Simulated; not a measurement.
# TiB2: relaxing cell and atoms and phonons

Aim: for TiB2, 2 runs in a chain (relaxing cell and atoms and phonons).

Computed with an electronic-structure code (DFT PBE, scalar-relativistic, plane waves, PAW, unless a step's input says otherwise).

**What was measured.**

From a printed reference work, monograph, for a bulk crystal of TiB2: lattice constant a 3.028 Å; lattice constant c 3.228 Å.

The runs below are set against these values where they give the same quantity.

### Step 1. Starting point

Symmetry: P6/mmm, No. 191, hexagonal system. Conventional cell: a = 3.029 Å, b = 3.029 Å, c = 3.228 Å, α = 90.00°, β = 90.00°, γ = 120.00°. Around Ti (site symmetry 6/mmm) lie 12 B at 2.38 Å. Around B (site symmetry -6m2) lie 3 B at 1.75 Å and 6 Ti at 2.38 Å.

Structure file:

```xyz
3
Lattice="3.0292 0.0000 0.0000 -1.5146 2.6234 0.0000 0.0000 0.0000 3.2284" Properties=species:S:1:pos:R:3 pbc="T T T"
Ti    0.0000    0.0000    0.0000
B     0.0000    1.7489    1.6142
B     1.5146    0.8745    1.6142
```

The structure rests on an entry of the Crystallography Open Database; cell or positions may have been set otherwise for this series.

### Step 2. Relaxing cell and atoms: TiB2, no spin

input.yaml reads:

```yaml
crystal:
  lattice:
    - [3.0292, 0.0, 0.0]
    - [-1.5146, 2.6233641531, 0.0]
    - [0.0, 0.0, 3.2284]
  atoms:
    - { symbol: Ti, position: [0.0, 0.0, 0.0] }
    - { symbol: B, position: [0.3333333333, 0.6666666667, 0.5] }
    - { symbol: B, position: [0.6666666667, 0.3333333333, 0.5] }
scf:
  occupations: { method: gaussian, width: 0.1 }
output:
  forces: true
  stress: true
  eigenvalues: true
  write_density: true
  write_potential: true
  elf: true
  volumetric_format: npy
hamiltonian:
  xc: pbe
relax:
  f_tol: 0.001
  max_steps: 60
  cell: { stress_tol: 0.03 }
kpoints:
  mp_grid: { grid: [16, 16, 14] }
```

Started as:

```bash
dft run input.yaml --threads 8 --pin off --max-ram 10240MiB --backend cpu --events-out ev --progress --plain --runs-dir out
```

Output, cut to the lines that bear on the results:

```text
Warning: RAYON_NUM_THREADS=8 ignored (pool sized by the plan → 8); use --threads N
[...]
Pseudopotentials: kind: paw
Pseudopotential: Ti, paw, valence charge 12, recommended cutoff 420 eV (normal), Ti.paw
Pseudopotential: B, paw, valence charge 3, recommended cutoff 420 eV (normal), B.paw
Functional definition: PBE
[...]
Crystal: 3 atoms, lattice volume = 25.655 Å³
Basis set: ecut = 420 eV, 503 PW (Γ), exchange–correlation on 48×48×48 points (8 copies of the dense FFT grid, shifted against one another)
Bands: 13, of which v1, the nominal top of the filled ones, is band 9 counted from 1 (8 counted from 0)
Symmetry: 24 space group operations
Space group: P6/mmm (ITA 191), of the structure as read, at distance tolerance 2.9e-5 Å
k-points: 240 of 3584
[...]
SCF iter   1: F=—  HF=-2814.696592 eV  |F-HF|=—  |Δ(HF+E_count)|=         —  Δρ=2.99e-3  dr2=1.80e-3  ethr=1.77e-3  ⟨swp⟩=4.4  Hψ=15214  notcnv=0
[...]
relax step   1: F+E_penalty+E_count = -2814.69587542 eV  Δ(F+E_penalty+E_count) = +0.000e0 eV  max|allowed force component| = 4.749e-16 eV/Å  Δτ_max = 0.0000 Å  P = +0.209 GPa  Ω = 25.655 Å³  (6 SCF iters, dr2 threshold 1.00e-7 eV, accepted)
[...]
relax step   4: F+E_penalty+E_count = -2814.69599083 eV  Δ(F+E_penalty+E_count) = +4.776e-6 eV  max|allowed force component| = 4.379e-16 eV/Å  Δτ_max = 0.0000 Å  P = +0.000 GPa  Ω = 25.667 Å³  energy of the carried Pulay correction = -2.197e-5 eV  (7 SCF iters, accepted)
[...]
SCF converged after 7 iterations
Free energy (F): -2814.696019 eV
[...]
E sigma→0 (E₀):  -2814.695408 eV
Entropy (-TS):   -0.001221 eV (-0.407 meV/atom)
Fermi energy:    15.196640 eV
[...]
--- Forces (eV/Å), atoms counted from 1 ---
  atom   1  Ti     0.00000000    -0.00000000     0.00000000
  atom   2  B     -0.00000000    -0.00000000    -0.00000000
  atom   3  B      0.00000000     0.00000000     0.00000000
[...]
--- Stress (GPa, compression-positive) ---
        0.002814      -0.000000      -0.000000
        0.000000       0.002814      -0.000000
       -0.000000      -0.000000      -0.002132
  P = ⅓ Tr σ = 0.0012 GPa (0.012 kbar)
--- Band table (eV; the first three rows and the last of 240) ---
  k-point 0: bands = ["-41.7572", "-18.1155", "-17.8044", "-17.8044", "1.6554", "12.5437", "12.5437", "12.8605", "13.0571", "17.0613", "17.0613", "18.8302", "18.8302"]
[...]
--- Relaxed structure (4 steps of the walk, 4 accepted, 1 SCFs on fresh bases) ---
  F+E_penalty+E_count = -2814.69601853 eV   max|allowed force component| = 5.551e-16 eV/Å   (the final SCF, on the basis selected at the relaxed cell)
  cell:  # Å, volume = 25.6672 Å³
    - [3.032089435528951, 5.27487951018976e-34, 4.9451995408029e-35]
    - [-1.5160447177644756, 2.625866477714491, 4.6651809447959697e-35]
    - [5.270395549208183e-35, 8.783992582013637e-35, 3.2237725553512817]
  atoms:
    - { symbol: Ti, position: [2.0246504931881804e-35, 1.2235751703878019e-35, -6.434446986835036e-86] }
    - { symbol: B, position: [0.33333333333333337, 0.6666666666666667, 0.5] }
    - { symbol: B, position: [0.6666666666666667, 0.33333333333333337, 0.5] }
```

It took 7.4 s on 8 threads of Arm Neoverse N1, shared host; peak memory 0.42 GiB.

The steps of the relaxation:

```csv
step,energy from step 1 (eV/cell),largest force component (eV/Å),pressure (GPa),volume (Å³)
1,0.0000,0.0000,0.21,25.66
2,-0.0001,0.0000,0.09,25.66
3,-0.0001,0.0000,0.04,25.66
4,-0.0001,0.0000,0.00,25.67
5,-0.0001,0.0000,0.00,25.67
```

Step 1 is the start. Step 5 repeats the geometry before it on a plane-wave basis chosen anew for that cell, so its energy need not be comparable with the rows above.

|  | before | after | change |
| --- | --- | --- | --- |
| a (Å) | 3.029 | 3.032 | +0.1 % |
| b (Å) | 3.029 | 3.032 | +0.1 % |
| c (Å) | 3.228 | 3.224 | -0.1 % |
| volume (Å³/atom) | 8.55 | 8.56 | 0.0 % |
| shortest distance (Å) | 1.749 | 1.751 | +0.1 % |
| space group (0.01 Å) | P6/mmm | P6/mmm | same |

The run keeps the 24 symmetry operations of the start, so it could not have lowered the symmetry.

Density in a lattice plane of the grid's cell (edges 3.03 and 3.03 Å, at 0.500 of the third edge), which holds B.

Ten even steps from ' ' (0.18 e/Å³) to '@' (0.84 e/Å³):
```
      ....::--++**##%%@@@@%%##**==--::..        
    ....::--==**##%%@@@@@@%%##++==--::..        
  ....::--==**##%%@@@@@@@@%%**++==--::....      
..::----++**####%%##%%%%%%##**++==--::..........
::--==++**####**++==++**####**++==--::::::::::::
==++**##%%##**==--::++##%%####++====------------
++**##%%%%##++--::--**%%@@%%##**++++========++++
##%%@@@@@@##++====**%%@@@@%%%%##**************##
%%@@@@@@@@%%****##%%@@@@@@@@%%%%%%########%%%%%%
@@@@@@@@%%%%##%%%%@@@@@@@@@@@@@@%%%%##%%%%@@@@@@
%%%%%%%%########%%%%%%@@@@@@@@%%##****%%@@@@@@@@
####**************##%%%%@@@@%%**====++##@@@@@@%%
++++++========++++**##%%@@%%**--::--++##%%%%##**
==------------====++####%%##++::--==**##%%##**++
::::::::::::::--==++**####**++==++**####**++==--
............::--==++**##%%%%%%##%%####**++----::
        ....::--==++**%%@@@@@@@@%%##**==--::....
          ..::--==++##%%@@@@@@%%##**==--::....  
          ..::--==**##%%@@@@%%##**++--::....    
        ....::==++**%%%%@@%%%%**++==::....      
```
Columns run along the first of these edges and rows up along the second, over one cell in 24 and 20 even steps from the bottom left corner. Atoms in the plane (fractional): B at (0.33, 0.67), B at (0.67, 0.33).

ELF in the same plane.

Ten even steps from '0' (0.01) to '9' (0.86):
```
222345678999999876543222
233456777888887766543222
344566666556666665543333
455666543223456666544444
667764210001246776655555
777753100001467877666666
888742000013678887766678
998742000136899987666788
998742112468999876556789
998753235789998753235789
998765567899986421124789
988766678999863100024789
887666778887631000024788
766666677876410000135777
655555667764210001246776
444444566665432234566655
333334556666665566666544
222234566778888877765433
222234567899999987654322
112234678999999987643221
```
Columns run along the first of these edges and rows up along the second, over one cell in 24 and 20 even steps from the bottom left corner. Atoms in the plane (fractional): B at (0.33, 0.67), B at (0.67, 0.33).

Both are smooth fields of the valence electrons: close to the nuclei they are not physical.

Outside the cores ELF peaks at 0.86 on the B–B line, 0.9 Å from B.

### Step 3. Phonons

It takes the final geometry of step 2.

input.yaml reads:

```yaml
crystal:
  lattice:
    - [3.0320894355, 0.0, 0.0]
    - [-1.5160447178, 2.6258664777, 0.0]
    - [0.0, 0.0, 3.2237725554]
  atoms:
    - { symbol: Ti, position: [0.0, 0.0, 0.0] }
    - { symbol: B, position: [0.3333333333, 0.6666666667, 0.5] }
    - { symbol: B, position: [0.6666666667, 0.3333333333, 0.5] }
scf:
  occupations: { method: gaussian, width: 0.1 }
output:
  eigenvalues: true
hamiltonian:
  xc: pbe
phonons:
  method: dfpt
  eigenvectors: true
  rigid_motions: translations
kpoints:
  mp_grid: { grid: [16, 16, 14] }
```

Started as:

```bash
dft run input.yaml --threads 8 --pin off --max-ram 10240MiB --backend cpu --events-out ev --progress --plain --runs-dir out
```

Output:

```text
Warning: RAYON_NUM_THREADS=8 ignored (pool sized by the plan → 8); use --threads N
zone centre: on kpoints.mp_grid the ground state, and the responses unless they are solved on pairs of k-points, stand on 584 of the mesh's 3584 k-points, reduced under 4 symmetry operations, with k and −k counted as one. Each operation leaves every solved displacement unchanged or reverses it
Engine: dft, aarch64-unknown-linux-gnu
[... 4 set-up lines as earlier in the session ...]
  parameter kappa = 0.804
  parameter beta = 0.06672455060314922
  exchange = pbe_x(kappa = kappa, mu = beta*pi^2/3)
  correlation = pbe_c(beta = beta)
Crystal: 3 atoms, lattice volume = 25.667 Å³
Basis set: ecut = 420 eV, 503 PW (Γ), exchange–correlation on 48×48×48 points (8 copies of the dense FFT grid, shifted against one another)
Bands: 13, of which v1, the nominal top of the filled ones, is band 9 counted from 1 (8 counted from 0)
[... 1 set-up line as earlier in the session ...]
k-points: 584 of 3584 (irreducible under 4 space group operations, time reversal used)
Non-local potential: Ti, projectors of the file, l = 0: 3, l = 1: 2, l = 2: 3, l = 3: 1
Non-local potential: B, projectors of the file, l = 0: 2, l = 1: 2, l = 2: 1
PAW form: soft (Blöchl's): semilocal exchange-correlation on the pseudo side does not see the compensation charge
PAW one-centre angular grid: Ti, 590 points (default); XC on 64 Gauss nodes
PAW one-centre angular grid: B, 110 points (default); XC on 64 Gauss nodes
Initial density: superposition of atomic densities (neutral atoms: chi_scale 0, normalization atom), corrected by the library's trained network
Initial wavefunctions: pseudopotential atomic-orbital guess
Functional: x = pbe(κ = 0.804, μ = 0.2195149727645171), c = pbe(β = 0.06672455060314922)
SCF iter   1: F=—  HF=-2814.696734 eV  |F-HF|=—  |Δ(HF+E_count)|=         —  Δρ=3.02e-3  dr2=1.83e-3  ethr=1.77e-3  ⟨swp⟩=4.4  Hψ=37075  notcnv=0
preconditioner: auto → none  [metal: Δε(μ)=0.025 eV  Ē_g=8.112 eV  σ=0.100 eV  W_gap=0.14  n_scr=8 (ndim 8)  ℏωp=23.2 eV  f_vac=0.000  D(μ)=0.25/eV (n_scr^D=0)  sad-step TF]
SCF iter   2: F=—  HF=-2814.696131 eV  |F-HF|=—  |Δ(HF+E_count)|=   6.04e-4  Δρ=1.63e-3  dr2=5.68e-4  ethr=1.02e-5  ⟨swp⟩=1.3  Hψ=13053  notcnv=0
SCF iter   3: F=—  HF=-2814.696020 eV  |F-HF|=—  |Δ(HF+E_count)|=   1.11e-4  Δρ=1.38e-4  dr2=4.57e-6  ethr=3.16e-6  ⟨swp⟩=2.8  Hψ=11693  notcnv=0
SCF iter   4: F=—  HF=-2814.696019 eV  |F-HF|=—  |Δ(HF+E_count)|=   9.05e-7  Δρ=2.64e-5  dr2=1.64e-7  ethr=2.54e-8  ⟨swp⟩=2.8  Hψ=12369  notcnv=0
SCF iter   5: F=—  HF=-2814.696019 eV  |F-HF|=—  |Δ(HF+E_count)|=   3.12e-7  Δρ=3.46e-6  dr2=2.34e-9  ethr=9.13e-10  ⟨swp⟩=2.9  Hψ=12644  notcnv=0
SCF iter   6: F=—  HF=-2814.696019 eV  |F-HF|=—  |Δ(HF+E_count)|=  5.05e-10  Δρ=5.20e-7  dr2=6.14e-11  ethr=1.30e-11  ⟨swp⟩=2.8  Hψ=12590  notcnv=0
SCF iter   7: F=-2814.696019 eV  HF=-2814.696019 eV  |F-HF|=0.00e0  |Δ(HF+E_count)|=  9.09e-12  Δρ=8.07e-8  dr2=6.80e-13  ethr=1.00e-12  ⟨swp⟩=5.1  Hψ=28408  notcnv=0
SCF 1 converged in 7 iterations: F = -2814.696019 eV  dr2 = 6.80e-13
DFPT response loops at Γ: preconditioner auto → Kerker (q_TF=auto, 2.572 Å⁻¹) (partly filled bands, converged f_vac=0.000); β = 1.00, the filter's whole step (`scf.mixing.beta` (0.50) is not read by the response loops under this deck's `scf.mixing.preconditioner`; to damp them name `kerker` or `kerker_dos`, under which they read `scf.mixing.beta`, and type it under 1.00, their step now; both keys bind the ground state too); Broyden in place of MSR1
SCF converged after 7 iterations
Free energy (F): -2814.696019 eV
Harris-Foulkes:  -2814.696019 eV  (|F-HF|=0.00e0)
Internal energy: -2814.694798 eV  (E = F + TS)
E sigma→0 (E₀):  -2814.695408 eV
Entropy (-TS):   -0.001221 eV (-0.407 meV/atom)
Fermi energy:    15.196640 eV
--- Per-component energies (eV) ---
  E_band       = -93.777657
  E_kinetic    = 375.929467
  E_local      = -787.689664  (includes V_loc(G=0)·N_el)
  E_nonlocal   = 28.792765
  E_hartree    = 333.932155
  E_xc         = -165.089155
  E_vxc        = -202.786911  (∫ρ·V_xc dr)
  E_paw        = -1204.604882  (= ΣΔE_a)
  E_vpaw       = -175.887732  (= ΣTr[D̂ρ^β])
  E_aug_tail   = 0.000100  (compensation charges beyond the density's cutoff)
  E_ewald      = -1395.965583
  E_smearing   = -0.001221  (= −TS)
  E_closure    = 0.000000  (closes the sum)
  Σ components = -2814.696019   (vs F -2814.696019, Δ=0.00e0)
--- Band table (eV; the first three rows and the last of 584) ---
  k-point 0: bands = ["-41.7572", "-18.1155", "-17.8044", "-17.8044", "1.6554", "12.5437", "12.5437", "12.8605", "13.0571", "17.0613", "17.0613", "18.8302", "18.8302"]
  k-point 1: bands = ["-41.7564", "-18.1257", "-17.8036", "-17.8036", "1.7237", "12.0400", "12.5978", "12.5978", "13.8049", "16.8816", "16.8816", "18.7109", "18.7109"]
  k-point 2: bands = ["-41.7544", "-18.1541", "-17.8013", "-17.8013", "1.9236", "11.0827", "12.7586", "12.7586", "14.5642", "16.4647", "16.4647", "18.3717", "18.3717"]
  k-point 583: bands = ["-41.6889", "-18.2237", "-18.1008", "-17.9512", "5.3667", "8.0505", "9.8698", "11.0829", "12.4257", "17.5870", "18.3311", "18.9055", "19.6751"]
--- Phonons (Γ-DFPT): 4 representative perturbations + reference, on 584 of 3584 k-points (Σ response iterations 12) ---
  k mesh reduced under 4 symmetry operations, with k and −k counted as one. Each operation leaves every solved displacement unchanged or reverses it
  ASR residual: 4.723e-5 → 0.000e0 eV/Å²; symmetrization residual: 2.162e-7 eV/Å²
  ASR residual per site (eV/Å²): 4.72e-5 3.00e-5 3.00e-5
  Γ frequencies (cm⁻¹): 0.00 0.00 0.00 511.24 511.24 511.95 557.40 887.14 887.14
  non-analytic LO–TO correction: not included (Born effective charges unavailable; polar crystals: no LO–TO splitting at Γ)
```

Run time: 23 s. Hardware: 8 threads of Arm Neoverse N1, shared host; peak memory 0.96 GiB.

The optical modes at Γ, the three translations left out (i: imaginary):

| cm⁻¹ | meV | modes |
| --- | --- | --- |
| 511 | 63.4 | 2 |
| 512 | 63.5 | 1 |
| 557 | 69.1 | 1 |
| 887 | 110.0 | 2 |

Displacements in the lowest optical mode (511 cm⁻¹), eigenvector over the root of the mass, scaled so that the longest move is 1. It is one member of a degenerate level, so its direction within the level is arbitrary.

```
atom     x      y     z
 Ti1  0.00  -0.45  0.00
  B2  0.00   1.00  0.00
  B3  0.00   1.00  0.00
```

Displacements in the highest mode (887 cm⁻¹), eigenvector over the root of the mass, scaled so that the longest move is 1. It is one member of a degenerate level, so its direction within the level is arbitrary.

| atom | x | y | z |
| --- | --- | --- | --- |
| Ti1 | 0.00 | 0.00 | 0.00 |
| B2 | 0.09 | 1.00 | 0.00 |
| B3 | -0.09 | -1.00 | 0.00 |

### Step 4. Summary of results

```
step  volume (Å³/atom)  pressure (GPa)  energy (eV)  gap on the mesh (eV)   time
   2              8.56             0.0    -2814.695                  0.00  7.4 s
```

```
            quantity                                                                       value
relaxed cell, step 2  a = 3.032 Å, b = 3.032 Å, c = 3.224 Å, α = 90.00°, β = 90.00°, γ = 120.00°
  optical modes at Γ                                                             511 to 887 cm⁻¹
```

**Reading.** All optical modes at Γ are real, so no distortion that keeps the cell lowers the energy to second order; that says nothing of other wave vectors. Against the measured lattice constant a of TiB2, 3.028 Å (a printed reference work, monograph), the calculated 3.032 Å is off by +0.1 %. A measured lattice constant c of TiB2 is 3.228 Å (a printed reference work, monograph); the calculated 3.224 Å misses it by -0.1 %. That is the cell relaxed with PBE, without thermal expansion or zero-point motion.
